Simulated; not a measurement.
**C2H2O (ethenone), step by step**

Wanted: a series of 34 runs (HF/STO-3G, UHF/STO-3G, HF/3-21G, UHF/3-21G, HF/6-31G*, UHF/6-31G*, B3LYP/6-31G*, UB3LYP/6-31G*, and more) of C2H2O. 

The results are computed with an electronic-structure code.

**Experimental background.**

Microwave spectroscopy of gaseous ketene gives, as compiled rm(ρ) parameters, C=C = 1.3140 ± 0.0062 Å, C=O = 1.1600 ± 0.0058 Å, C–H = 1.0740 ± 0.0019 Å and an H–C–H angle of 121.58 ± 0.29° [1]. The corresponding substitution (rs) values are C–H = 1.0825 ± 0.0015 Å and H–C–H = 122.56 ± 0.01° [1]. The two sets differ by 0.0085 Å and 0.98°, more than their quoted uncertainties, because the two conventions treat zero-point vibration differently. The compiled gas-phase dipole moment is 1.42 D [2], also given as 1.422 D [3].

In an argon matrix at 4 K, infrared spectra of the products of 2-cyclopentenone pyrolysis at 1300 K show the ν₂ band, the antisymmetric C=C=O stretch, at 2142 cm⁻¹, close to the band of carbon monoxide, and a weaker ketene band at 1380 cm⁻¹ [7]; the position of the latter suits the CH₂ scissoring mode. For CH₂C¹⁸O, formed in a co-deposited C₂H₂ + ¹⁸O₂ + H ice at 10 K, reflection–absorption infrared spectroscopy places ν₂ at 2106 cm⁻¹ [6]. The difference of 36 cm⁻¹ combines the isotopic redshift with the change of surroundings, so it is not a pure isotope shift. These are anharmonic fundamentals; a harmonic calculation should place ν₂ higher by a few tens of cm⁻¹.

The compiled enthalpy of combustion of the gas to CO₂ and liquid water is −1025.4 kJ/mol [4], with the same figure given for 298.15 K [5]. Combined with the standard formation enthalpies of the products, it implies a formation enthalpy of roughly −47 kJ/mol for gaseous ketene. The compiled formation enthalpies are more negative: −14.6 kcal/mol at 298.15 K [8], equivalent to the −61.1 kJ/mol given at 298 K [9], and −57.99 kJ/mol at 0 K [9]. These are old values, too negative by roughly 13 kJ/mol against modern evaluations, and are unsuitable as benchmarks.

Sources

[1] a printed reference work, on structures of free polyatomic molecules
[2] a printed reference work, on gas-phase electric dipole moments of small molecules
[3] a printed reference work, on electric dipole moments of small molecules
[4] a printed reference work, on combustion and vaporisation enthalpies of simple compounds
[5] a printed reference work, on standard thermochemical data of inorganic and organic substances
[6] "Formation of complex molecules in translucent clouds: Acetaldehyde, vinyl alcohol, ketene, and ethanol via nonenergetic processing of C2H2 ice" (2020, arXiv:2002.06971)
[7] "Thermal Decomposition of 2-Cyclopentenone" (2024, doi:10.1021/acs.jpca.4c05532)
[8] a printed reference work, on thermochemical properties of small carbon compounds
[9] a printed reference work, on gas-phase heats of formation of small molecules

This is context; the session makes no direct comparison.

### Step 1. The system as given

C2H2O: 5 atoms, total charge 0, spin state singlet. As SMILES, `C=C=O`. Geometry: relaxed at PBE0-D4/def2-TZVP. The run starts from this shape.

Bond lengths: C1–C2 1.307 Å, C2–O3 1.156 Å, C1–H4 1.080 Å, C1–H5 1.080 Å. Angles: C1–C2–O3 180.0°, C2–C1–H4 119.5°, C2–C1–H5 119.5°, H4–C1–H5 121.1°.

### Step 2. A structure relaxation at HF/STO-3G (run 1)

File in.yaml:

```yaml
crystal:
  periodic: [false, false, false]
  atoms:
    - symbol: C
      position_ang: [-0.361800, 0.279000, -0.270700]
    - symbol: C
      position_ang: [0.535300, -0.429800, 0.362500]
    - symbol: O
      position_ang: [1.329000, -1.057000, 0.922700]
    - symbol: H
      position_ang: [-1.204100, -0.217300, -0.729100]
    - symbol: H
      position_ang: [-0.248500, 1.351400, -0.326800]
basis:
  gaussian:
    orbitals: STO-3G
hamiltonian:
  xc: hf
relax:
  f_tol: 0.002
output: {orbitals: {seedname: orbitals}}
```

Run with:

```console
$ dft run in.yaml --threads 1 --pin off --max-ram 3480MiB --events-out events.jsonl --progress --plain --runs-dir runs
```

Output:

```text
Warning: RAYON_NUM_THREADS=1 ignored (pool sized by the plan → 1); use --threads N
The last accepted step is kept in runs//last_step.txt (removed where the run ends without a failure and the disk answers)
[... 56 lines left out ...]
Total energy: -4074.25485016 eV, -149.7261041142 hartree
[... 5 lines left out ...]
Dipole moment:    -0.119877     0.094729    -0.084617 e Å
```

Run time: 1.7 s. Hardware: 1 thread of Arm Neoverse V1, shared host.

Steps, from the record of the run:

| step | energy from the first frame kept (eV) | largest force (eV/Å) |
| --- | --- | --- |
| 1 | 0.0000 | 3.9031 |
| 2 | -0.0474 | 0.4248 |
| 3 | -0.0485 | 0.0890 |
| 4 | -0.0486 | 0.1576 |
| 5 | -0.0488 | 0.0326 |
| 6 | -0.0489 | 0.0039 |
| 7 | -0.0489 | 0.0001 |

After the run. Bond lengths: C1–C2 1.300 Å, C2–O3 1.183 Å, C1–H4 1.075 Å, C1–H5 1.075 Å. Angles: C1–C2–O3 180.0°, C2–C1–H4 120.3°, C2–C1–H5 120.3°, H4–C1–H5 119.5°.

### Step 3. The harmonic vibrations at HF/STO-3G (run 2)

File input.yaml:

```yaml
crystal:
  periodic: [false, false, false]
  atoms:
    - {symbol: C, position_ang: [-0.360452, 0.277972, -0.269748]}
    - {symbol: C, position_ang: [0.531621, -0.426920, 0.359915]}
    - {symbol: O, position_ang: [1.343397, -1.068388, 0.932909]}
    - {symbol: H, position_ang: [-1.204174, -0.202768, -0.730877]}
    - {symbol: H, position_ang: [-0.260492, 1.346404, -0.333599]}
basis:
  gaussian:
    orbitals: STO-3G
hamiltonian:
  xc: hf
phonons:
  temperatures: {t_min: 298.15, t_max: 298.15, t_step: 1}
```

Run with:

```console
$ dft run input.yaml --threads 1 --pin off --max-ram 3480MiB --events-out events.jsonl --progress --plain --runs-dir runs
```

Output:

```text
Warning: RAYON_NUM_THREADS=1 ignored (pool sized by the plan → 1); use --threads N
[... 118 lines left out ...]
Total energy: -4074.25485283 eV, -149.7261042126 hartree
[... 5 lines left out ...]
Dipole moment:    -0.119878     0.094729    -0.084616 e Å
Vibrations: 461.04 547.73 861.25 1177.32 1323.89 1695.82 2520.81 3670.79 3834.21 cm⁻¹, zero-point energy 0.997632 eV
```

Wall time 2.3 s (1 thread of Arm Neoverse V1, shared host).

Runs 3 to 4 aren't shown in full; the table further down has their settings and results.

### Step 4. A structure relaxation at HF/3-21G (run 5)

File job.yaml:

```yaml
crystal:
  periodic: [false, false, false]
  atoms:
    - {symbol: C, position_ang: [-0.361800, 0.279000, -0.270700]}
    - {symbol: C, position_ang: [0.535300, -0.429800, 0.362500]}
    - {symbol: O, position_ang: [1.329000, -1.057000, 0.922700]}
    - {symbol: H, position_ang: [-1.204100, -0.217300, -0.729100]}
    - {symbol: H, position_ang: [-0.248500, 1.351400, -0.326800]}
basis:
  gaussian: {orbitals: 3-21G.json}
hamiltonian: {xc: hf}
relax: {f_tol: 0.002}
output: {orbitals: {seedname: orbitals}}
```

The basis set 3-21G is read from a file made from the Basis Set Exchange's data (not shown).

Run with:

```console
$ dft run job.yaml --threads 1 --pin off --max-ram 3480MiB --events-out events.jsonl --progress --plain --runs-dir runs
```

Output (excerpt; [...] marks lines left out):

```text
Warning: RAYON_NUM_THREADS=1 ignored (pool sized by the plan → 1); use --threads N
[... 1 set-up line as earlier in the session ...]
[... 49 lines left out ...]
Total energy: -4105.55922843 eV, -150.8765187968 hartree
[... 5 lines left out ...]
Dipole moment:    -0.259718     0.205233    -0.183359 e Å
```

Wall time 1.6 s (1 thread of Arm Neoverse V1, shared host).

Step by step:

| step | energy from the first frame kept (eV) | largest force (eV/Å) |
| --- | --- | --- |
| 1 | 0.0000 | 1.2431 |
| 2 | -0.0097 | 0.2081 |
| 3 | -0.0099 | 0.0878 |
| 4 | -0.0104 | 0.0409 |
| 5 | -0.0104 | 0.0421 |
| 6 | -0.0104 | 0.0003 |

After the run. Bond lengths: C1–C2 1.296 Å, C2–O3 1.162 Å, C1–H4 1.069 Å, C1–H5 1.069 Å. Angles: C1–C2–O3 180.0°, C2–C1–H4 120.0°, C2–C1–H5 120.1°, H4–C1–H5 119.9°.

Runs 6 to 33 aren't shown in full; the table further down has their settings and results.

### Step 5. The harmonic vibrations at r2SCAN/def2-TZVP (run 34)

File job.yaml:

```yaml
crystal:
  periodic: [false, false, false]
  atoms:
    - symbol: C
      position_ang: [-0.362361, 0.279489, -0.271137]
    - symbol: C
      position_ang: [0.535667, -0.430114, 0.362746]
    - symbol: O
      position_ang: [1.332691, -1.059918, 0.925329]
    - symbol: H
      position_ang: [-1.205437, -0.215268, -0.730144]
    - symbol: H
      position_ang: [-0.250658, 1.352111, -0.328193]
basis:
  gaussian: {orbitals: def2-TZVP}
hamiltonian: {xc: {name: r2SCAN}}
phonons: {temperatures: {t_min: 298.15, t_max: 298.15, t_step: 1}}
```

Run with:

```console
$ dft run job.yaml --threads 1 --pin off --max-ram 3480MiB --events-out events.jsonl --progress --plain --runs-dir runs
```

Output:

```text
Warning: RAYON_NUM_THREADS=1 ignored (pool sized by the plan → 1); use --threads N
[... 22 lines left out ...]
599 factors; their error is unknown
[... 31 lines left out ...]
599 factors; their error is unknown
[... 30 lines left out ...]
599 factors; their error is unknown
[... 30 lines left out ...]
599 factors; their error is unknown
[... 25 lines left out ...]
599 factors; their error is unknown
[... 4 lines left out ...]
599 factors; their error is unknown
[... 5 lines left out ...]
599 factors; their error is unknown
[... 4 lines left out ...]
599 factors; their error is unknown
[... 4 lines left out ...]
599 factors; their error is unknown
[... 4 lines left out ...]
599 factors; their error is unknown
[... 10 lines left out ...]
Dipole moment:    -0.206049     0.162807    -0.145398 e Å
Vibrations: 435.57 513.99 580.77 980.15 1170.10 1396.44 2224.11 3187.36 3283.46 cm⁻¹, zero-point energy 0.853752 eV
```

It took 56 s on 1 thread of Arm Neoverse V1, shared host; peak memory 0.14 GiB.

### Step 6. All runs side by side

| run | level | task | walk f tol | partner | energy (Eh) | dipole moment (D) | wall time |
| --- | --- | --- | --- | --- | --- | --- | --- |
| 1 | HF/STO-3G | optimise | 0.002 | base | -149.726104 | 0.84 | 1.7 s |
| 2 | HF/STO-3G | frequencies | – | base | -149.726104 | 0.84 | 2.3 s |
| 3 | UHF/STO-3G | energy | – | cation | -149.496344 | – | 0.1 s |
| 4 | UHF/STO-3G | optimise | – | cation | -149.508041 | – | 1.8 s |
| 5 | HF/3-21G | optimise | 0.002 | base | -150.876519 | 1.82 | 1.6 s |
| 6 | HF/3-21G | frequencies | – | base | -150.876519 | 1.82 | 2.5 s |
| 7 | UHF/3-21G | energy | – | cation | -150.562001 | – | 0.16 s |
| 8 | UHF/3-21G | optimise | – | cation | -150.569203 | – | 1.9 s |
| 9 | HF/6-31G* (Cartesian functions) | optimise | 0.002 | base | -151.724671 | 1.63 | 2.5 s |
| 10 | HF/6-31G* (Cartesian functions) | frequencies | – | base | -151.724671 | 1.63 | 9.9 s |
| 11 | UHF/6-31G* (Cartesian functions) | energy | – | cation | -151.414755 | – | 0.44 s |
| 12 | UHF/6-31G* (Cartesian functions) | optimise | – | cation | -151.425156 | – | 4.2 s |
| 13 | B3LYP/6-31G* (Cartesian functions) | optimise | 0.002 | base | -152.598473 | 1.50 | 6 s |
| 14 | B3LYP/6-31G* (Cartesian functions) | frequencies | – | base | -152.598473 | 1.50 | 20 s |
| 15 | UB3LYP/6-31G* (Cartesian functions) | energy | – | cation | -152.245624 | – | 1.4 s |
| 16 | UB3LYP/6-31G* (Cartesian functions) | optimise | – | cation | -152.251904 | – | 10 s |
| 17 | PBE/def2-SVP | optimise | 0.002 | base | -152.313586 | 1.30 | 5.1 s |
| 18 | PBE/def2-SVP | frequencies | – | base | -152.313586 | 1.30 | 17 s |
| 19 | UPBE/def2-SVP | energy | – | cation | -151.958553 | – | 1.1 s |
| 20 | UPBE/def2-SVP | optimise | – | cation | -151.963727 | – | 8.7 s |
| 21 | MP2/6-31G* (Cartesian functions) | optimise | 0.002 | base | -152.147487 | 1.35 | 2.9 s |
| 22 | MP2/6-31G* (Cartesian functions) | frequencies | – | base | -152.147487 | 1.35 | 15 s |
| 23 | UMP2/6-31G* (Cartesian functions) | energy | – | cation | -151.798754 | – | 0.5 s |
| 24 | UMP2/6-31G* (Cartesian functions) | optimise | – | cation | -151.813194 | – | 6 s |
| 25 | BLYP/cc-pVTZ | optimise | 0.002 | base | -152.628337 | 1.41 | 11 s |
| 26 | BLYP/cc-pVTZ | frequencies | – | base | -152.628337 | 1.41 | 21 s |
| 27 | wB97X-V/def2-TZVP | optimise | 0.002 | base | -152.611624 | 1.42 | 40 s |
| 28 | wB97X-V/def2-TZVP | frequencies | – | base | -152.611624 | 1.42 | 40 s |
| 29 | MP2/aug-cc-pVDZ | optimise | 0.002 | base | -152.204691 | 1.24 | 15 s |
| 30 | MP2/aug-cc-pVDZ | frequencies | – | base | -152.204691 | 1.24 | 22 s |
| 31 | B3LYP-D4/def2-TZVP | optimise | 0.002 | base | -152.672409 | 1.47 | 12 s |
| 32 | B3LYP-D4/def2-TZVP | frequencies | – | base | -152.672409 | 1.47 | 15 s |
| 33 | r2SCAN/def2-TZVP | optimise | 0.002 | base | -152.582181 | 1.44 | 15 s |
| 34 | r2SCAN/def2-TZVP | frequencies | – | base | -152.582181 | 1.44 | 56 s |

### Step 7. Summary of results

| quantity | value |
| --- | --- |
| run 34, r2SCAN/def2-TZVP: total energy | -152.58218 Eh |
| run 34, r2SCAN/def2-TZVP: dipole moment | 1.44 D |
| run 34, r2SCAN/def2-TZVP: largest force on an atom | 0.000 eV/Å |
| run 34, r2SCAN/def2-TZVP: lowest harmonic wavenumber | 436 cm⁻¹ |
| run 34, r2SCAN/def2-TZVP: highest harmonic wavenumber | 3283 cm⁻¹ |
| run 34, r2SCAN/def2-TZVP: zero-point energy | 82.4 kJ/mol |
| vertical ionisation energy (to the doublet cation), HF/STO-3G | 6.252 eV |
| vertical ionisation energy (to the doublet cation), HF/6-31G* | 8.433 eV |
| vertical ionisation energy (to the doublet cation), B3LYP/6-31G* | 9.602 eV |
| vertical ionisation energy (to the doublet cation), PBE/def2-SVP | 9.661 eV |
| adiabatic ionisation energy (to the doublet cation, no zero-point term), HF/STO-3G | 5.934 eV |
| adiabatic ionisation energy (to the doublet cation, no zero-point term), B3LYP/6-31G* | 9.431 eV |
| adiabatic ionisation energy (to the doublet cation, no zero-point term), PBE/def2-SVP | 9.520 eV |
| adiabatic ionisation energy (to the doublet cation, no zero-point term), MP2/6-31G* | 9.097 eV |

**Reading.** At HF/STO-3G: removing an electron at fixed nuclei costs 6.25 eV (603 kJ/mol). Its partner is spin-contaminated (⟨S²⟩ = 0.97 against 0.75), so the difference is in doubt. In a minimal basis such a difference can be off by several eV, whatever the method. At HF/6-31G*: removing an electron at fixed nuclei costs 8.43 eV (814 kJ/mol). At B3LYP/6-31G*: removing an electron at fixed nuclei costs 9.60 eV (926 kJ/mol). At PBE/def2-SVP: removing an electron at fixed nuclei costs 9.66 eV (932 kJ/mol). Totals of different functionals can't be ranked against each other. In runs 1, 2, 3, 4 the basis is minimal, so the values are rough. Spin contamination of the reference: run 4 ⟨S²⟩ = 0.98, run 3 ⟨S²⟩ = 0.97, run 7 ⟨S²⟩ = 0.87, run 23 ⟨S²⟩ = 0.86. All runs together took 6.2 min, the longest 56 s.
